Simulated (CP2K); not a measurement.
# r2SCAN/TZV2P-MOLOPT-SCAN-GTH (core potential) run of OsO4 (osmium tetroxide)

What is the energy change on altering one bond length of OsO4 (osmium tetroxide) at r2SCAN/TZV2P-MOLOPT-SCAN-GTH (core potential)? 

The results are computed with CP2K 2026.2.

**Experimental background.**

OsO₄ is a tetrahedral molecule of formally d⁰ osmium(VIII) bound to four equivalent oxygen atoms, with an Os–O bond length of 1.712 Å in a compiled value from gas electron diffraction [4].

With no d electrons left on the metal in this formal picture, the outermost occupied orbitals are mainly O 2p. Synchrotron photoelectron spectroscopy of the vapour over solid OsO₄ at 297 K places the first band, A, from the 1t₁ orbital, at 12.37 eV [3]. Bands B and C follow at 13.14 and 13.54 eV, and band D, from 2a₁, at 14.67 eV [3]. B and C both arise from the 3t₂ orbital: they are the U′ and E″ components of the ²T₂ ion state, split by 0.40 eV through spin–orbit coupling [3]. A calculation without spin–orbit coupling gives a single 3t₂ ionisation, to be compared with a point between B and C that lies nearer B, because the U′ component is fourfold degenerate and E″ only twofold.

Compiled photoelectron values put the first ionisation at 12.3 eV [1] and 12.35 eV [2], and the next two at 13.1 and 13.5 eV [1]. These last two match bands B and C, and so should not be assigned to two different orbitals.

Deeper levels were measured on the same vapour with 80 eV photons, as ionisation energies against vacuum. A band centred at 30.85 eV is assigned mainly to O 2s, possibly broken up by many-body effects [3], so a single orbital energy may not represent it well. The sharp Os 4f₇/₂ and 4f₅/₂ peaks lie at 64.65 and 67.37 eV, a separation of 2.72 eV [3]. On either side of them are Os 5p₃/₂ at 58.80 eV and 5p₁/₂ at 71.98 eV, both broadened by Coster–Kronig decay [3].

Two compiled values describe the response of the whole molecule. The average dipole polarizability of the ground state is 8.17 × 10⁻²⁴ cm³ [6]; tetrahedral symmetry makes the tensor isotropic, so any diagonal component may be compared with it. The proton affinity is 676.9 kJ/mol [5], an enthalpy rather than a difference of electronic energies.

Sources

[1] a printed reference work, on electronic spectra of transition-metal halide and oxide molecules
[2] a printed reference work, on photoelectron spectra of gaseous metal halides and oxides
[3] "Photoionization Dynamics of the Tetraoxo Complexes OsO4 and RuO4" (2020, doi:10.1021/acs.inorgchem.0c00683)
[4] a printed reference work, on gas-phase molecular structures of inorganic molecules
[5] a printed reference work, on gas-phase proton affinities of small molecules
[6] a printed reference work, on average electric dipole polarizabilities of molecules

The runs below aren't set against these values.

## 1. The system as given

OsO4 has 5 atoms, charge 0, and is taken as a singlet. As SMILES, `[O]=[Os](=[O])(=[O])=[O]`. Geometry: relaxed at PBE0-D4/def2-TZVP.

Bond lengths: O1–Os2 1.691 Å, Os2–O3 1.691 Å, Os2–O4 1.691 Å, Os2–O5 1.691 Å. Angles: O1–Os2–O3 109.5°, O1–Os2–O4 109.5°, O1–Os2–O5 109.5°, O3–Os2–O4 109.5°, O3–Os2–O5 109.5°, O4–Os2–O5 109.5°.

## 2. A single-point energy at r2SCAN/TZV2P-MOLOPT-SCAN-GTH (core potential)

Contents of mol.inp:

```
&force_eval
   method QUICKSTEP
   &dft
      basis_set_file_name BASIS_MOLOPT_UZH
      potential_file_name POTENTIAL_UZH
      &qs
         method GPW
         eps_default 1.0E-10
      &end
      &mgrid
         cutoff 550
         rel_cutoff 50
         ngrids 4
      &end
      &poisson
         periodic NONE
         poisson_solver MULTIPOLE
      &end
      &scf
         scf_guess ATOMIC
         eps_scf 1.0E-06
         max_scf 30
         &ot
            minimizer DIIS
            preconditioner FULL_ALL
         &end
         &outer_scf
            eps_scf 1.0E-06
            max_scf 8
         &end
      &end
      &xc
         &xc_functional
            &mgga_x_r2scan
            &end
            &mgga_c_r2scan
            &end
         &end
      &end
      &print
         &moments
            periodic F
            reference COM
            max_moment 1
         &end
         &mo_cubes
            nlumo 5
            nhomo -1
            write_cube F
         &end
         &hirshfeld OFF
         &end
      &end
   &end
   &subsys
      &cell
         abc 9.3 9.5 9.7
         periodic NONE
      &end
      &coord
         O     -0.891820    -0.135090     1.429830
         Os     0.000000     0.000000     0.000000
         O      1.432030    -0.887020     0.143110
         O     -0.909910    -0.603230    -1.290800
         O      0.369690     1.625340    -0.282130
      &end
      &topology
         &center_coordinates
         &end
      &end
      &kind O
         basis_set TZV2P-MOLOPT-SCAN-GTH-q6
         potential GTH-SCAN-q6
      &end
      &kind Os
         basis_set TZV2P-MOLOPT-SCAN-GTH-q16
         potential GTH-SCAN-q16
      &end
   &end
&end
&global
   project_name mol
   run_type ENERGY
   print_level MEDIUM
&end
```

The run is started by

```console
$ OMP_NUM_THREADS=1 cp2k.psmp mol.inp > mol.out
```

Log:

```text
CP2K| version string:                                       CP2K version 2026.2
[...]
 GLOBAL| Method name                                                        CP2K
[...]
 GLOBAL| Run type                                                         ENERGY
[...]
 DFT| Spin restricted Kohn-Sham (RKS) calculation                            RKS
 DFT| Multiplicity                                                             1
[...]
 DFT| Charge                                                                   0
[...]
 FUNCTIONAL| MGGA_X_R2SCAN:
[...]
 FUNCTIONAL| MGGA_C_R2SCAN:
[...]
 QS| Method:                                                                 GPW
[...]
 QS| Density cutoff [a.u.]:                                                275.0
[...]
 QS| Relative density cutoff [a.u.]:                                        25.0
[...]
                             - Atoms:                                          5
[...]
                             - Spherical basis functions:                    158
[...]
 Number of electrons:                                                         40
[...]
     1 OT DIIS     0.15E+00    2.8     0.12785015      -150.9495687057 -1.51E+02
[...]
     6 OT DIIS     0.15E+00    3.2     0.00000086      -155.2698207539 -1.50E-09
  *** SCF run converged in     6 steps ***
[...]
  Overlap energy of the core charge distribution:               0.00000358759933
  Self energy of the core charge distribution:               -306.85969838736992
  Core Hamiltonian energy:                                     77.36557919761177
  Hartree energy:                                              97.45062565492240
  Exchange-correlation energy:                                -23.22633080666408
  Total energy:                                              -155.26982075390052
[...]
                     Mulliken Population Analysis
 #  Atom  Element  Kind  Atomic population                           Net charge
       1     O        1          6.403299                             -0.403299
       2     Os       2         14.387547                              1.612453
       3     O        1          6.403216                             -0.403216
       4     O        1          6.403409                             -0.403409
       5     O        1          6.402530                             -0.402530
 # Total charge                             40.000000                  0.000000
[...]
  Dipole moment [Debye]
    X=  0.2073724E-02 Y=  0.5237409E-02 Z=  0.1190488E-02  Total=      0.0057574
[...]
 WARNING : did not converge in ot_eigensolver
 number of iterations          299  exceeded maximum
 current gradient / target gradient   4.8293733407076979E-005  /    1.0000000000000001E-005
[...]
 HOMO - LUMO gap [eV] :    4.569264
 ENERGY| Total FORCE_EVAL ( QS ) energy [hartree]           -155.269820753900518
[...]
```

It took 2 min on 1 thread of Arm Neoverse V1, shared host; peak memory 1.1 GiB.

## 3. The distorted shape

Contents of mol.inp:

```
&global
 project_name mol
 run_type ENERGY
 print_level MEDIUM
&end global
&force_eval
 method QUICKSTEP
 &dft
  basis_set_file_name BASIS_MOLOPT_UZH
  potential_file_name POTENTIAL_UZH
  # Quickstep
  &qs
   method GPW
   eps_default 1.0E-10
  &end qs
  # real-space grids
  &mgrid
   cutoff 550
   rel_cutoff 50
   ngrids 4
  &end mgrid
  # cluster boundary conditions
  &poisson
   periodic NONE
   poisson_solver MULTIPOLE
  &end poisson
  &scf
   scf_guess ATOMIC
   eps_scf 1.0E-06
   max_scf 40
   &ot
    minimizer CG
    preconditioner FULL_ALL
   &end ot
   &outer_scf
    eps_scf 1.0E-06
    max_scf 10
   &end outer_scf
  &end scf
  &xc
   &xc_functional
    &mgga_x_r2scan
    &end mgga_x_r2scan
    &mgga_c_r2scan
    &end mgga_c_r2scan
   &end xc_functional
  &end xc
  &print
   &moments
    periodic F
    reference COM
    max_moment 1
   &end moments
   &mo_cubes
    nlumo 1
    nhomo -1
    write_cube F
   &end mo_cubes
   &hirshfeld OFF
   &end hirshfeld
  &end print
 &end dft
 &subsys
  &cell
   abc 9.8 9.5 10.4
   periodic NONE
  &end cell
  &coord
   UNIT bohr
   O     -2.5278980    -0.3829171     4.0529070
   Os     0.0000000     0.0000000     0.0000000
   O      2.7061445    -1.6762249     0.2704387
   O     -1.7194807    -1.1399395    -2.4392585
   O      0.6986129     3.0714475    -0.5331484
  &end coord
  &topology
   &center_coordinates
   &end center_coordinates
  &end topology
  &kind O
   basis_set TZV2P-MOLOPT-SCAN-GTH-q6
   potential GTH-SCAN-q6
  &end kind
  &kind Os
   basis_set TZV2P-MOLOPT-SCAN-GTH-q16
   potential GTH-SCAN-q16
  &end kind
 &end subsys
&end force_eval
```

The run is started by

```console
$ OMP_NUM_THREADS=1 cp2k.psmp mol.inp > mol.out
```

Log:

```text
CP2K| version string:                                       CP2K version 2026.2
[...]
 GLOBAL| Method name                                                        CP2K
[...]
 GLOBAL| Run type                                                         ENERGY
[...]
 DFT| Spin restricted Kohn-Sham (RKS) calculation                            RKS
 DFT| Multiplicity                                                             1
[...]
 DFT| Charge                                                                   0
[...]
 FUNCTIONAL| MGGA_X_R2SCAN:
[...]
 FUNCTIONAL| MGGA_C_R2SCAN:
[...]
 QS| Method:                                                                 GPW
[...]
 QS| Density cutoff [a.u.]:                                                275.0
[...]
 QS| Relative density cutoff [a.u.]:                                        25.0
[...]
                             - Atoms:                                          5
[...]
                             - Spherical basis functions:                    158
[...]
 Number of electrons:                                                         40
[...]
     1 OT CG       0.15E+00    2.9     0.13492255      -151.0015543281 -1.51E+02
[...]
     2 OT CG       0.80E-01    3.7     0.00000086      -155.0722694249 -6.76E-11
  *** SCF run converged in     2 steps ***
[...]
  Overlap energy of the core charge distribution:               0.00000269074766
  Self energy of the core charge distribution:               -306.85969838736992
  Core Hamiltonian energy:                                     76.70329860991477
  Hartree energy:                                              98.03678402274393
  Exchange-correlation energy:                                -22.95265636098150
  Total energy:                                              -155.07226942494509
[...]
                     Mulliken Population Analysis
 #  Atom  Element  Kind  Atomic population                           Net charge
       1     O        1          6.405813                             -0.405813
       2     Os       2         14.557671                              1.442329
       3     O        1          6.345336                             -0.345336
       4     O        1          6.346098                             -0.346098
       5     O        1          6.345083                             -0.345083
 # Total charge                             40.000000                  0.000000
[...]
  Dipole moment [Debye]
    X=  0.1429679E+01 Y=  0.2271184E+00 Z= -0.2263764E+01  Total=      2.6870414
[...]
 HOMO - LUMO gap [eV] :    1.234819
 ENERGY| Total FORCE_EVAL ( QS ) energy [hartree]           -155.072269424945091
[...]
```

Run time: 15 min. Hardware: 1 thread of Arm Neoverse V1, shared host; peak memory 1.2 GiB.

## 4. Outcome

At r2SCAN/TZV2P-MOLOPT-SCAN-GTH (core potential):

```
                                                          quantity          value
                                         first shape: total energy  -155.26982 Eh
                                        first shape: dipole moment         0.01 D
                                          first shape: HOMO energy       -9.35 eV
                                          first shape: LUMO energy       -4.78 eV
                                        first shape: HOMO–LUMO gap        4.57 eV
                                     distorted shape: total energy  -155.07227 Eh
                                    distorted shape: dipole moment         2.69 D
                                      distorted shape: HOMO energy       -7.31 eV
                                      distorted shape: LUMO energy       -6.08 eV
                                    distorted shape: HOMO–LUMO gap        1.23 eV
energy change with the O1–Os2 bond stretched from 1.691 to 2.536 Å       5.376 eV
```

What this shows: With the O1–Os2 bond stretched from 1.691 to 2.536 Å the energy rises by 5.38 eV (124 kcal/mol). The first shape isn't relaxed at this level, so the change isn't measured from a minimum. A restricted reference can't describe the breaking bond well at this length.
